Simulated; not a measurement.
# KMgF3 and its elements: formation energy from the elements, by script

Is KMgF3 stable against its elements? Aim: a formation energy from the elements, for KMgF3 and its elements, run from a script.

The COD entry's cell or inner coordinates are ideal or old and differ from later refinements, so a difference from it is no clean test against experiment.

Program: an electronic-structure code, driven from Python. Level of theory: DFT PBE, plane waves, PAW. These are calculated values, not measurements.

**What was measured.**

A printed reference work, data compilation reports, for a bulk crystal of K at 293.15 K: lattice constant a 5.334 Å.

The runs below are set against these values where they give the same quantity.

## Step 1: The structure

KMgF3 Pm-3m: It takes space group Pm-3m (No. 221, cubic). The conventional cell has a = 3.986 Å, b = 3.986 Å, c = 3.986 Å, α = 90.00°, β = 90.00°, γ = 90.00°. Around K (site symmetry m-3m) lie 12 F at 2.82 Å. Mg (site symmetry m-3m) is surrounded by 6 F at 1.99 Å. F (site symmetry 4/mmm) has 2 Mg at 1.99 Å and 4 K at 2.82 Å as nearest neighbours.

K Im-3m: It takes space group Im-3m (No. 229, cubic). The conventional cell has a = 5.225 Å, b = 5.225 Å, c = 5.225 Å, α = 90.00°, β = 90.00°, γ = 90.00°.

Mg P6_3/mmc: Symmetry: P6_3/mmc, No. 194, hexagonal system. The conventional cell has a = 3.209 Å, b = 3.209 Å, c = 5.210 Å, α = 90.00°, β = 90.00°, γ = 120.00°. Mg (site symmetry -6m2) has 12 Mg at 3.20 to 3.21 Å as nearest neighbours.

F in a box: It takes space group Pmmm (No. 47, orthorhombic). The conventional cell has a = 9.000 Å, b = 9.500 Å, c = 10.000 Å, α = 90.00°, β = 90.00°, γ = 90.00°. F (site symmetry mm2) is surrounded by 1 F at 1.42 Å.

No structure file is read: the coordinates are typed or built in the script.

## Step 2: Script

formation_kmgf3.py reads:

```python
# -*- coding: utf-8 -*-
from collections import Counter
import warnings

import dft as az
import numpy as np

SCF_TOL = 1e-09
FUNCTIONAL = "PBE"
CUTOFF = 550
KSPACING = 0.16
FILLING = "fermi_dirac"
SIGMA = 0.05

PHASES = {
    "KMgF3": (
        [(3.9859, 0.0, 0.0), (0.0, 3.9859, 0.0), (0.0, 0.0, 3.9859)],
        [
            ("K", (0.5, 0.5, 0.5)),
            ("Mg", (0.0, 0.0, 0.0)),
            ("F", (0.5, 0.0, 0.0)),
            ("F", (0.0, 0.5, 0.0)),
            ("F", (0.0, 0.0, 0.5)),
        ],
    ),
    "K": (
        [(-2.6125, 2.6125, 2.6125), (2.6125, -2.6125, 2.6125), (2.6125, 2.6125, -2.6125)],
        [
            ("K", (0.0, 0.0, 0.0)),
        ],
    ),
    "Mg": (
        [(3.2093, 0.0, 0.0), (-1.60465, 2.779335, 0.0), (0.0, 0.0, 5.2103)],
        [
            ("Mg", (1 / 3, 2 / 3, 0.25)),
            ("Mg", (2 / 3, 1 / 3, 0.75)),
        ],
    ),
    "F2": (
        [(9.0, 0.0, 0.0), (0.0, 9.5, 0.0), (0.0, 0.0, 10.0)],
        [
            ("F", (0.5, 0.5, 0.429)),
            ("F", (0.5, 0.5, 0.571)),
        ],
    ),
}


def build(vectors, sites):
    crystal = az.Crystal(lattice=az.Lattice.of(vectors))
    for symbol, position in sites:
        crystal = crystal.atom(symbol, position)
    return crystal

GASES = {"F2"}


def compute(name, crystal):
    calc = crystal.calculation()
    calc = calc.scf(tolerance=SCF_TOL)
    calc = calc.functional(FUNCTIONAL)
    calc = calc.basis(CUTOFF)
    calc = calc.kpoints(spacing=KSPACING).occupations(FILLING, width=SIGMA)
    calc = calc.stress()
    if name in GASES:
        return calc.kpoints(1, 1, 1).relax(force_tolerance=0.02).run()
    calc = calc.relax(force_tolerance=0.02, cell=True)
    return calc.run()


def counts(outcome):
    return Counter(site.symbol for site in outcome.lattice.sites)

def formation_energy(outcome, mu):
    n = counts(outcome)
    return (outcome.report["energy_sigma0_ev"] - sum(k * mu[element] for element, k in n.items())) / sum(n.values())


def volume_per_atom(outcome):
    return abs(np.linalg.det(outcome.lattice.cell_ang)) / len(outcome.lattice.sites)


def main():
    warnings.simplefilter("ignore")

    phases = {name: build(*cell) for name, cell in PHASES.items()}

    done = {name: compute(name, crystal) for name, crystal in phases.items()}

    references = {"K": "K", "Mg": "Mg", "F": "F2"}
    mu = {element: done[name].report["energy_sigma0_ev"] / len(done[name].lattice.sites) for element, name in references.items()}

    target = done["KMgF3"]
    heat = formation_energy(target, mu)
    n = counts(target)
    print("cell content:", dict(n), " volume", round(volume_per_atom(target), 3), "A^3/atom")
    print("formation energy", round(heat, 4), "eV/atom,", round(heat * sum(n.values()), 4), "eV per cell")
    print("bound against the elements" if heat < 0 else "unbound against the elements")


if __name__ == "__main__":
    main()
```

## Step 3: The calls as engine input

The engine receives this input (first run):

```yaml
crystal:
  lattice:
    - [3.9859, 0.0, 0.0]
    - [0.0, 3.9859, 0.0]
    - [0.0, 0.0, 3.9859]
  atoms:
    - { symbol: K, position: [0.5, 0.5, 0.5] }
    - { symbol: Mg, position: [0.0, 0.0, 0.0] }
    - { symbol: F, position: [0.5, 0.0, 0.0] }
    - { symbol: F, position: [0.0, 0.5, 0.0] }
    - { symbol: F, position: [0.0, 0.0, 0.5] }
basis:
  ecutwfc: 550.0
kpoints:
  mp_grid:
    kspacing: 0.16
hamiltonian:
  xc: pbe
scf:
  convergence:
    dr2_threshold: 1.0e-09
  occupations:
    method: fermi_dirac
    width: 0.05
relax:
  f_tol: 0.02
  cell: {}
output:
  stress: true
```

## Step 4: Running it

The run is started by

```sh
> python formation_kmgf3.py
```

The log of the run:

```text
cell content: {<Element.K: 'K'>: 1, <Element.MG: 'Mg'>: 1, <Element.F: 'F'>: 3}  volume 13.33 A^3/atom
formation energy -3.2711 eV/atom, -16.3557 eV per cell
bound against the elements
```

It took 66 s on 1 thread of Arm Neoverse V1, shared host; peak memory 0.84 GiB.

## Step 5: The runs side by side

The 4 runs, in the order started:

```tsv
run	system	space group at the end	k spacing	k mesh	energy (eV/atom)	from the elements (meV/atom)	pressure (GPa)	SCF cycles in all	CPU time (s)
1	KMgF3 (5 atoms)	Pm-3m	0.16	not set	-1178.9501	-3271.1	-0.01	33	28
2	K (1 atom)	Im-3m	0.16	not set	-1537.7857	0.0	0.00	18	8.8
3	Mg (2 atoms)	P6_3/mmc	0.16	not set	-1923.8027	0.0	0.02	18	17
4	F (2 atoms)	Pmmm	not set	[1, 1, 1]	-805.6021	0.0	0.00	18	10
```

Energies are extrapolated to zero smearing width, as in the script. Totals carry meaning only in balanced differences at one level of theory.

## Step 6: Path of the relaxation of run 1

Relaxation path:

```
step  E - E(step 1) (eV/cell)  largest force component (eV/Å)  pressure (GPa)  volume (Å³)
   1                   0.0000                          0.0000            3.78        63.33
   2                  -0.0255                          0.0000            2.02        64.76
   3                  -0.0367                          0.0000            0.16        66.49
   4                  -0.0368                          0.0000            0.00        66.65
   5                  -0.0374                          0.0000           -0.01        66.65
```

Step 1 is the start. Step 5 repeats the geometry before it on a plane-wave basis chosen anew for that cell, so its energy need not be comparable with the rows above.

|  | before | after | change |
| --- | --- | --- | --- |
| a (Å) | 3.986 | 4.054 | +1.7 % |
| b (Å) | 3.986 | 4.054 | +1.7 % |
| c (Å) | 3.986 | 4.054 | +1.7 % |
| volume (Å³/atom) | 12.67 | 13.33 | +5.2 % |
| shortest distance (Å) | 1.993 | 2.027 | +1.7 % |
| space group (0.01 Å) | Pm-3m | Pm-3m | same |

The run keeps the 48 symmetry operations of the start, so it could not have lowered the symmetry.

## Step 7: Path of the relaxation of run 2

Relaxation path:

```csv
step,energy from step 1 (eV/cell),largest force component (eV/Å),pressure (GPa),volume (Å³)
1,0.0000,0.0000,0.12,71.32
2,-0.0002,0.0000,0.11,71.59
3,-0.0009,0.0000,0.00,73.60
4,-0.0009,0.0000,0.00,73.60
```

Step 1 is the start. Step 4 repeats the geometry before it on a plane-wave basis chosen anew for that cell, so its energy need not be comparable with the rows above.

Lengths and angles in the start's conventional setting:

|  | before | after | change |
| --- | --- | --- | --- |
| a (Å) | 5.225 | 5.280 | +1.1 % |
| b (Å) | 5.225 | 5.280 | +1.1 % |
| c (Å) | 5.225 | 5.280 | +1.1 % |
| volume (Å³/atom) | 71.32 | 73.60 | +3.2 % |
| shortest distance (Å) | 4.525 | 4.573 | +1.1 % |
| space group (0.01 Å) | Im-3m | Im-3m | same |

The run keeps the 48 symmetry operations of the start, so it could not have lowered the symmetry.

## Step 8: What came out

| quantity | value |
| --- | --- |
| runs compared | 4 |
| energy of KMgF3 (run 1) from the elements | -3271 meV/atom |

KMgF3 lies 3271 meV/atom below its elements, which says nothing yet of competing compounds. In run 1, over 3 moves the cell grew by 5.2 % in volume, and the space group stayed Pm-3m. Measured lattice constant a of K: 5.334 Å (293.15 K; a printed reference work, data compilation). This calculation gives 5.280 Å (-1.0 %). That is the cell relaxed with PBE, without thermal expansion or zero-point motion. In run 2, over 2 moves the cell grew by 3.2 % in volume, and the space group stayed Im-3m. Reading the output:
- For the metals among these cells the mesh is coarse, so their volumes and pressures are rough.
- The program warned that this SCF threshold is loose for forces or stresses.
- The compound is the structure given, not necessarily its lowest; energies are at zero temperature, with no correction for gases. A semilocal functional's error on such energies is often 0.05 to 0.1 eV an atom, and 0.1 to 0.3 eV against gases such as O2 or F2.
